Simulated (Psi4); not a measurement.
**TlF (SMILES [F][Tl]) at B3LYP/def2-TZVPD (core potential, sweep point 4)**

Aim: the vertical singlet–triplet gap of TlF at B3LYP/def2-TZVPD (core potential, sweep point 4), from 2 runs. 

The results are computed with Psi4 1.11.

4 further runs of the same task are left out: 4 set aside as unsound or not needed.

**Experimental background.**

The equilibrium bond length of the X ¹Σ⁺ ground state is 2.0844 Å, obtained from the spectroscopic Dunham coefficient Y₀₁ taken as an effective rotational constant [5]; a compiled value is 2.084 Å [4]. The compiled rotational constant B_e is 0.22315 cm⁻¹ [4]. In the excited B ³Π₁ state the bond is about 0.010 Å shorter, at 2.0740 ± 0.0005 Å, a value quoted from earlier work that fitted one potential to levels of both e and f parity [5]. Compiled harmonic wavenumbers for the ground state are 477.3 cm⁻¹ for the ²⁰⁵Tl species [6] and 477 cm⁻¹ [4].

The compiled gas-phase dipole moment is 4.23 ± 0.04 D [2]. For the B ³Π₁ state of ²⁰⁵Tl¹⁹F, a moment of 2.28 ± 0.07 D was inferred from Stark shifts of hyperfine levels, seen by laser-induced fluorescence in a cryogenic buffer-gas beam [1]. Fluorescence excitation of a molecular beam from an oven at 415–460 °C was strongest at 271.7 nm, where a broad-band laser drives many low-rotational Q-branch lines of the X (v=0) to B (v′=0) transition at once [5]. This marks a 0–0 band, not a vertical excitation energy. A compiled absorption wavelength of 224 nm [7] lies much higher in energy and probably belongs to another electronic transition.

Compiled dissociation energies are 441 kJ/mol for D₀ of the ²⁰⁵Tl species [6], 439 kJ/mol [8] and, from an older compilation, 4.4 eV [7], which is lower by roughly 15 kJ/mol. Relative to a static, scalar-relativistic well depth, D₀ is reduced by about 3 kJ/mol of zero-point energy and by roughly 60 kJ/mol through the spin–orbit lowering of the free thallium atom. The compiled standard enthalpy of formation of the gas is −182.4 kJ/mol [3].

Sources

[1] "Measurement of the molecular dipole moment and the hyperfine and $\Lambda$-doublet splittings of the $B^3\Pi_1$ state of thallium fluoride" (2020, arXiv:2007.16101)
[2] a printed reference work, on gas-phase electric dipole moments of inorganic molecules
[3] a printed reference work, on standard thermodynamic properties of inorganic and organic substances
[4] a printed reference work, on spectroscopic constants of diatomic molecules
[5] "On the Prospects for Laser Cooling of TlF" (2011, arXiv:1110.3748)
[6] a printed reference work, on Group 13 diatomic hydrides and halides
[7] a printed reference work, on molecular absorption spectrometry of diatomic metal halides
[8] a printed reference work, on melting points, boiling points and bond dissociation energies

The runs below aren't set against these values.

### 1 The system as given

The species is TlF (2 atoms), meant as a singlet with charge 0. SMILES: `[F][Tl]`. Geometry: the measured bond length.

Bond lengths: F1–Tl2 2.084 Å.

### 2 A single-point energy at B3LYP/def2-TZVPD (core potential, sweep point 4)

run.py reads:

```python
import psi4

psi4.set_memory(1600000000)
psi4.set_num_threads(1)
psi4.set_output_file('output.dat', False)

geom = psi4.geometry("""
F      0.00000000     0.00000000     0.00000000
Tl     0.00000000     0.00000000     3.93901694
units bohr
symmetry c1
""")

options = {'basis': 'def2-TZVPD', 'reference': 'rks', 'puream': True, 'scf_type': 'pk', 'dft_radial_points': 50, 'dft_spherical_points': 194}
psi4.set_options(options)

result = psi4.energy("B3LYP")
print(f'total energy {result:.8f} hartree = {result * 27.211386:.5f} eV')
```

Run with:

```
$ python run.py
```

output.dat:

```text
[...]
    !!!  WARNING: ECP capability is in beta. Please check occupations closely.  !!!
[...]
  Running in c1 symmetry.
[...]
  Nuclear repulsion =   47.981514900517290
[...]
  Multiplicity = 1
[...]
  Nalpha       = 15
  Nbeta        = 15
[...]
    Number of basis functions: 96
[...]
   @RKS iter   1:  -272.31311346691416   -9.76079e-01   7.72640e-03 DIIS/ADIIS
[...]
   @RKS iter   9:  -272.52770759919645   -5.13131e-09   1.85743e-07 DIIS
[...]
    Orbital Energies [Eh]
    ---------------------
    Doubly Occupied:
       1A    -24.570698     2A     -5.016007     3A     -2.990786
       4A     -2.990786     5A     -2.981674     6A     -1.051897
       7A     -0.647331     8A     -0.647331     9A     -0.639599
      10A     -0.639599    11A     -0.637492    12A     -0.415236
      13A     -0.321194    14A     -0.321194    15A     -0.286959
[...]
  @RKS Final Energy:  -272.52770759919645
   => Energetics <=
    Nuclear Repulsion Energy =             47.9815149005172898
    One-Electron Energy =                -537.9911479653272863
    Two-Electron Energy =                 238.2000579485221294
    DFT Exchange-Correlation Energy =     -20.7181324829086080
    Empirical Dispersion Energy =           0.0000000000000000
    VV10 Nonlocal Energy =                  0.0000000000000000
    Total Energy =                       -272.5277075991964466
[...]
 Multipole Moments:
 ------------------------------------------------------------------------------------
     Multipole            Electronic (a.u.)      Nuclear  (a.u.)        Total (a.u.)
 ------------------------------------------------------------------------------------
 L = 1.  Multiply by 2.5417464519 to convert [e a0] to [Debye]
 Dipole X            :         -0.0000357            0.0000000           -0.0000357
 Dipole Y            :         -0.0000188            0.0000000           -0.0000188
 Dipole Z            :         27.0431187          -25.4273878            1.6157309
 Magnitude           :                                                    1.6157309
[...]
```

On the terminal:

```text
total energy -272.52770760 hartree = -7415.85665 eV
```

It took 3.3 s on 1 thread of Intel Xeon 6975P-C (Granite Rapids), shared host; peak memory 0.42 GiB.

### 3 The triplet

run.py reads:

```python
import psi4

psi4.set_memory(1600000000)
psi4.set_num_threads(1)
psi4.core.set_output_file('psi4.out', False)

m = psi4.geometry("""
0 3
F      0.00000000     0.00000000     0.00000000
Tl     0.00000000     0.00000000     3.93901694
units au
symmetry c1
""")

options = {'basis': 'def2-TZVPD', 'reference': 'uks', 'puream': True, 'scf_type': 'pk', 'dft_radial_points': 50, 'dft_spherical_points': 194, 'maxiter': 150}
psi4.set_options(options)

result = psi4.energy('b3lyp', molecule=m)
print('E =', round(result, 9))
```

Run with:

```
$ python run.py
```

psi4.out:

```text
[...]
    !!!  WARNING: ECP capability is in beta. Please check occupations closely.  !!!
[...]
  Running in c1 symmetry.
[...]
  Nuclear repulsion =   47.981514900517290
[...]
  Multiplicity = 3
[...]
  Nalpha       = 16
  Nbeta        = 14
[...]
    Number of basis functions: 96
[...]
   @UKS iter   1:  -272.20384020351122   -8.66806e-01   6.21234e-03 ADIIS/DIIS
[...]
   @UKS iter  10:  -272.35778463201586   -6.13392e-08   3.84447e-07 DIIS
[...]
   @S^2 Observed:                2.007486092E+00
[...]
    Orbital Energies [Eh]
    ---------------------
    Alpha Occupied:
       1A    -24.697539     2A     -5.050529     3A     -3.025309
       4A     -3.024375     5A     -3.015581     6A     -1.171071
       7A     -0.688540     8A     -0.682318     9A     -0.673491
      10A     -0.672092    11A     -0.670542    12A     -0.500995
      13A     -0.421757    14A     -0.421338    15A     -0.373315
      16A     -0.134500
    Alpha Virtual:
      17A     -0.088785    18A     -0.035412    19A     -0.001128
      20A      0.044202    21A      0.049122    22A      0.049683
      23A      0.055497    24A      0.058309    25A      0.067082
[...]
  @UKS Final Energy:  -272.35778463201586
   => Energetics <=
    Nuclear Repulsion Energy =             47.9815149005172898
    One-Electron Energy =                -536.3121823950617681
    Two-Electron Energy =                 236.6168629978106992
    DFT Exchange-Correlation Energy =     -20.6439801352821277
    Empirical Dispersion Energy =           0.0000000000000000
    VV10 Nonlocal Energy =                  0.0000000000000000
    Total Energy =                       -272.3577846320158642
[...]
 Multipole Moments:
 ------------------------------------------------------------------------------------
     Multipole            Electronic (a.u.)      Nuclear  (a.u.)        Total (a.u.)
 ------------------------------------------------------------------------------------
 L = 1.  Multiply by 2.5417464519 to convert [e a0] to [Debye]
 Dipole X            :         -0.0000068            0.0000000           -0.0000068
 Dipole Y            :         -0.0000038            0.0000000           -0.0000038
 Dipole Z            :         26.2564304          -25.4273878            0.8290427
 Magnitude           :                                                    0.8290427
[...]
```

The script printed:

```text
E = -272.357784632
```

It took 3.9 s on 1 thread of Intel Xeon 6975P-C (Granite Rapids), shared host; peak memory 0.42 GiB.

### 4 Summary of results

Level: B3LYP/def2-TZVPD (core potential, sweep point 4).

| quantity | value |
| --- | --- |
| singlet: total energy | -272.52771 Eh |
| singlet: dipole moment | 4.11 D |
| singlet: HOMO energy | -7.81 eV |
| singlet: LUMO energy | -1.88 eV |
| singlet: HOMO–LUMO gap | 5.93 eV |
| triplet: total energy | -272.35778 Eh |
| triplet: dipole moment | 2.11 D |
| triplet: HOMO energy (highest over α and β) | -3.66 eV |
| triplet: ⟨S²⟩ | 2.007 |
| vertical energy of the triplet above the singlet | 4.624 eV |

At this shape the triplet lies 4.62 eV (446 kJ/mol) above the singlet.
